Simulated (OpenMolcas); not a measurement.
# NO2 (nitrogen dioxide), step by step

We compute a single-point energy (ROHF/STO-3G), then the energy (FCI/STO-3G), then the vertical excitations of NO2 (nitrogen dioxide). 

The calculation is run with OpenMolcas 26.06.

2 further runs of the same task are left out: 1 for a known fault of the program, 1 set aside as unsound or not needed.

**Experimental background.**

Nitrogen dioxide is a bent molecule. In the gas phase, a compiled structure gives an N–O bond length of 1.188 ± 0.005 Å and an O–N–O angle of 134.10 ± 0.25° [4].

Its compiled enthalpy of formation from the elements, for the ideal gas at 0 K, is 8.59 ± 0.2 kcal/mol [1]. At 298 K, reference works give 34.23 ± 0.5 kJ/mol [2] and 7.93 kcal/mol [3]. The second of these is about 33 kJ/mol, so the two differ by roughly 1 kJ/mol, more than the uncertainty attached to the first. The molar heat capacity of the gas at constant volume is listed as 6.9 cal/(mol K) at room temperature [8].

The first adiabatic ionisation energy is 9.586 ± 0.002 eV [6] and the electron affinity 2.273 eV [7], both compiled values. The gas-phase proton affinity is tabulated as 591.0 kJ/mol [5]. For the oxygen 1s level, a compilation of gas-phase photoelectron data gives a binding energy of 541.3 eV [11].

The permanent electric dipole moment is listed as 0.316 × 10⁻¹⁸ esu cm, and the mean polarisability volume as 30.2 × 10⁻²⁵ cm³ [9].

In the near infrared, the ν₁+3ν₃ combination band of the main isotopologue, ¹⁶O¹⁴N¹⁶O, is centred at 5984.7 cm⁻¹, a value quoted from earlier work [10]. The same band of ¹⁸O¹⁴N¹⁸O was first observed at 5854 cm⁻¹, with a Fourier-transform spectrometer coupled to an optical cavity that lengthens the absorption path [10]. That measurement was made at room temperature on a gas mixture at a total pressure of 8.2 mbar, prepared by oxygen exchange between NO₂ and H₂¹⁸O [10]. Replacing both oxygen atoms thus lowers the band centre by about 131 cm⁻¹. Because of anharmonicity, both centres lie below the corresponding sums of harmonic wavenumbers.

Sources

[1] a printed reference work, on enthalpies of formation of small gas molecules
[2] a printed reference work, on thermodynamic properties of minerals and nitrogen compounds
[3] a printed reference work, on thermochemical properties of nickel, niobium and nitrogen compounds
[4] a printed reference work, on bond lengths and angles of inorganic molecules
[5] a printed reference work, on gas-phase proton affinities and ionisation energies
[6] a printed reference work, on ionisation energies of gas-phase atoms and small molecules
[7] a printed reference work, on electron affinities and ionization of atoms and molecules
[8] a printed reference work, on kinetic theory and specific heats of gases
[9] a printed reference work, on physical properties of adsorbate gases and vapors
[10] "Experimental observation of the ν1+3ν3 combination bands of 16O14N18O and 18O14N18O in the near infrared spectral region" (2024, doi:10.1016/j.heliyon.2024.e24853)
[11] a printed reference work, on core-level binding energies from photoelectron spectroscopy

The runs below aren't set against these values.

## Step 1: The molecule

The species is NO2 (3 atoms), meant as a doublet with charge 0. As SMILES, `[O]N=O`. The shape is that of a GFN2-xTB optimisation.

Bond lengths: O1–N2 1.181 Å, N2–O3 1.181 Å. Angles: O1–N2–O3 137.9°.

## Step 2: A single-point energy at ROHF/STO-3G (run 1)

Contents of struct.xyz:

```xyz
3

O      0.201690    -1.092400    -0.004860
N     -0.247880    -0.008390    -0.136210
O      0.046180     1.100790     0.141070
```

Contents of step1.input:

```
* NO2 Hartree-Fock

&GATEWAY
  BASLIB=$CurrDir
  COORD=struct.xyz
  BASIS=STO-3G
  GROUP=NoSym

&SEWARD

&SCF
  UHF
  SPIN=2
  PRORBITALS=1 1

&RASSCF
  FILEORB=$Project.UnaOrb
  SPIN=2
  NACTEL=1 0 0
  INACTIVE=11
  RAS2=1
  OUTORBITALS=Canonical
  ORBLISTING=Nothing
```

The basis set STO-3G is read from a file made from the Basis Set Exchange's data (not shown).

The run is started by

```
$ export MOLCAS_MEM=1860
$ pymolcas step1.input > step1.log
```

Log, cut to the lines that bear on the results:

```text
--- Start Module: gateway ---
[...]
--- Stop Module: gateway /rc=_RC_ALL_IS_WELL_ ---
[...]
      Basis functions           15
[...]
--- Start Module: scf ---
[...]
       Convergence after  13 Iterations
[...]
::    Total SCF energy                               -201.2649252100
[...]
      Total spin, S                                     0.5049230500
[...]
--- Stop Module: scf /rc=_RC_ALL_IS_WELL_ ---
--- Start Module: rasscf ---
[...]
      Number of active orbitals                  1
[...]
      Spin quantum number                      0.5
[...]
      Active orbitals                            1
[...]
      Number of CSFs                             1
[...]
      Number of root(s) required                 1
[...]
      Convergence after 10 iterations
[...]
      printout of CI-coefficients larger than  0.05 for root  1
      energy=    -201.261064
      conf/sym  1     Coeff  Weight
             1  u   1.00000 1.00000
      Natural orbitals and occupation numbers for root  1
      sym 1:   1.000000
      ************************************************************************************************************************
      *                                                    Final results                                                     *
[...]
::    RASSCF root number  1 Total energy:   -201.26106357
[...]
      Total electronic charge=   23.000000
      Total            charge=   -0.000000
[...]
      Dipole Moment (debye):
      Origin of the operator (angstrom)=    0.0107    0.0004    0.0059
                   X= -2.0178E-01               Y= -5.8992E-03               Z= -1.1078E-01           Total=  2.3027E-01
      Quadrupole Moment (debye*angstrom):
[...]
--- Stop Module: rasscf /rc=_RC_ALL_IS_WELL_ ---
[...]
```

It took 2.2 s on 1 thread of Arm Neoverse V2, shared host; peak memory 0.37 GiB.

## Step 3: The energy at FCI/STO-3G (run 2)

struct.xyz is that of step 2.

Contents of step2.inp:

```
&gateway
baslib = $CurrDir
coord = struct.xyz
basis = STO-3G
group = NoSym
&seward
&rasscf
fileorb = $CurrDir/step1.RasOrb
spin = 2
nactel = 17 0 0
inactive = 3
ras2 = 12
ciroot = 3 3 1
orblisting = Nothing
orbappear = Compact
cionly
```

The basis set STO-3G is read from a file made from the Basis Set Exchange's data (not shown).

The run is started by

```
$ export MOLCAS_MEM=1860
$ pymolcas step2.inp > step2.log
```

Log, cut to the lines that bear on the results:

```text
--- Start Module: gateway ---
[...]
--- Stop Module: gateway /rc=_RC_ALL_IS_WELL_ ---
--- Start Module: seward ---
[...]
      Basis functions           15
--- Stop Module: seward /rc=_RC_ALL_IS_WELL_ ---
--- Start Module: rasscf ---
[...]
      Number of active orbitals                 12
[...]
      Spin quantum number                      0.5
[...]
      Active orbitals                           12
[...]
      Number of CSFs                         56628
[...]
      Number of root(s) required                 3
[...]
      printout of CI-coefficients larger than  0.05 for root  1
      energy=    -201.480540
      conf/sym  111111111111     Coeff  Weight
             1  22222222u000   0.92338 0.85262
             8  222222ud2u00   0.10968 0.01203
            12  222222uu2d00   0.12579 0.01582
            15  22222220u200   0.16313 0.02661
            21  2222222200u0   0.05579 0.00311
           216  22222u2u2d00   0.05507 0.00303
[...]
      Natural orbitals and occupation numbers for root  1
      sym 1:   1.997671   1.997891   1.984770   1.981140   1.961871   1.967298   1.944216   1.884445   1.054481   0.156781
               0.044167   0.025270
      Natural orbitals and occupation numbers for root  2
      sym 1:   1.997210   1.997368   1.983949   1.955002   1.983702   1.967802   1.851660   1.954170   0.193707   1.057539
               0.038017   0.019874
      Natural orbitals and occupation numbers for root  3
      sym 1:   1.997493   1.997604   1.990072   1.974348   1.953063   1.975388   1.213545   1.772423   1.767429   0.293685
               0.039413   0.025537
[...]
::    RASSCF root number  1 Total energy:   -201.48054032
::    RASSCF root number  2 Total energy:   -201.39662243
::    RASSCF root number  3 Total energy:   -201.33924258
[...]
      Total electronic charge=   23.000000
      Total            charge=   -0.000000
[...]
      Dipole Moment (debye):
      Origin of the operator (angstrom)=    0.0107    0.0004    0.0059
                   X=  7.3818E-01               Y=  2.4900E-02               Z=  4.0563E-01           Total=  8.4265E-01
      Quadrupole Moment (debye*angstrom):
[...]
--- Stop Module: rasscf /rc=_RC_ALL_IS_WELL_ ---
[...]
```

Run time: 36 s. Hardware: 1 thread of Arm Neoverse V2, shared host; peak memory 0.37 GiB.

The roots found:

| excited state | energy (eV) |
| --- | --- |
| 1 | 2.284 |
| 2 | 3.845 |

## Step 4: The vertical excitations at FCI/STO-3G (run 3)

struct.xyz is that of step 3.

Contents of step3.inp:

```
* NO2 full CI
>>> EXPORT MOLCAS_PRINT=2
&GATEWAY
BASLIB=$CurrDir
COORD=struct.xyz
BASIS=STO-3G
GROUP=NoSym
&SEWARD
&RASSCF
FILEORB=$CurrDir/step1.RasOrb
SPIN=2
NACTEL=17 0 0
INACTIVE=3
RAS2=12
CIROOT=4 4 1
ORBLISTING=Nothing
ORBAPPEAR=Compact
CIONLY
&RASSI
NROFJOBIPHS=1 all
```

The basis set STO-3G is read from a file made from the Basis Set Exchange's data (not shown).

The run is started by

```
$ export MOLCAS_MEM=1860
$ pymolcas step3.inp > step3.log
```

Log, cut to the lines that bear on the results:

```text
[...]
      Basis functions           15
[...]
      Number of active orbitals                 12
[...]
      Spin quantum number                      0.5
[...]
      Active orbitals                           12
[...]
      Number of CSFs                         56628
[...]
      Number of root(s) required                 4
[...]
      printout of CI-coefficients larger than  0.05 for root  1
      energy=    -201.480540
      conf/sym  111111111111     Coeff  Weight
             1  22222222u000   0.92338 0.85262
             8  222222ud2u00   0.10968 0.01203
            12  222222uu2d00   0.12579 0.01582
            15  22222220u200   0.16313 0.02661
            21  2222222200u0   0.05579 0.00311
           216  22222u2u2d00   0.05507 0.00303
[...]
      Natural orbitals and occupation numbers for root  1
      sym 1:   1.997671   1.997891   1.984770   1.981140   1.961871   1.967298   1.944216   1.884445   1.054481   0.156781
               0.044167   0.025270
      Natural orbitals and occupation numbers for root  2
      sym 1:   1.997210   1.997368   1.983949   1.955002   1.983702   1.967802   1.851660   1.954170   0.193707   1.057539
               0.038017   0.019874
      Natural orbitals and occupation numbers for root  3
      sym 1:   1.997493   1.997604   1.990072   1.974348   1.953063   1.975388   1.213545   1.772423   1.767429   0.293685
               0.039413   0.025537
      Natural orbitals and occupation numbers for root  4
      sym 1:   1.997145   1.997079   1.983227   1.997931   1.897320   1.970697   1.987855   1.013199   1.955348   0.138812
               0.037628   0.023760
[...]
::    RASSCF root number  1 Total energy:   -201.48054032
::    RASSCF root number  2 Total energy:   -201.39662243
[...]
::    RASSI State    1     Total energy:    -201.48054031759779
::    RASSI State    2     Total energy:    -201.39662243162556
::    RASSI State    3     Total energy:    -201.33924257611690
::    RASSI State    4     Total energy:    -201.33013251254167
[...]
  SPIN-FREE ENERGIES:
  (Shifted by EMIN (a.u.) =       -201.4805403176)
 SF State       Relative EMIN(au)   Rel lowest level(eV)    D:o, cm**(-1)
     1             0.0000000000        0.0000000000              0.0000
     2             0.0839178860        2.2835220081          18417.8471
     3             0.1412977415        3.8449074191          31011.2697
     4             0.1504078051        4.0928048778          33010.6976
[...]
```

Wall time 2.9 min (1 thread of Arm Neoverse V2, shared host); peak memory 0.37 GiB.

The roots found:

| excited state | energy (eV) | strength |
| --- | --- | --- |
| 1 | 2.284 | 0.0005 |
| 2 | 3.845 | 0.0027 |
| 3 | 4.093 | 0.0000 |

## Step 5: Results

| quantity | value |
| --- | --- |
| run 1, ROHF/STO-3G: total energy | -201.26106 Eh |
| run 1, ROHF/STO-3G: dipole moment | 0.23 D |
| run 2, FCI/STO-3G: total energy | -201.48054 Eh |
| run 2, FCI/STO-3G: lowest excitation energy within this active space | 2.28 eV |

In words: Mulliken charges (run 1, ROHF/STO-3G) run from -0.11 on O1 to +0.23 on N2; they depend strongly on the basis. Excitation energies in a minimal basis are rough.
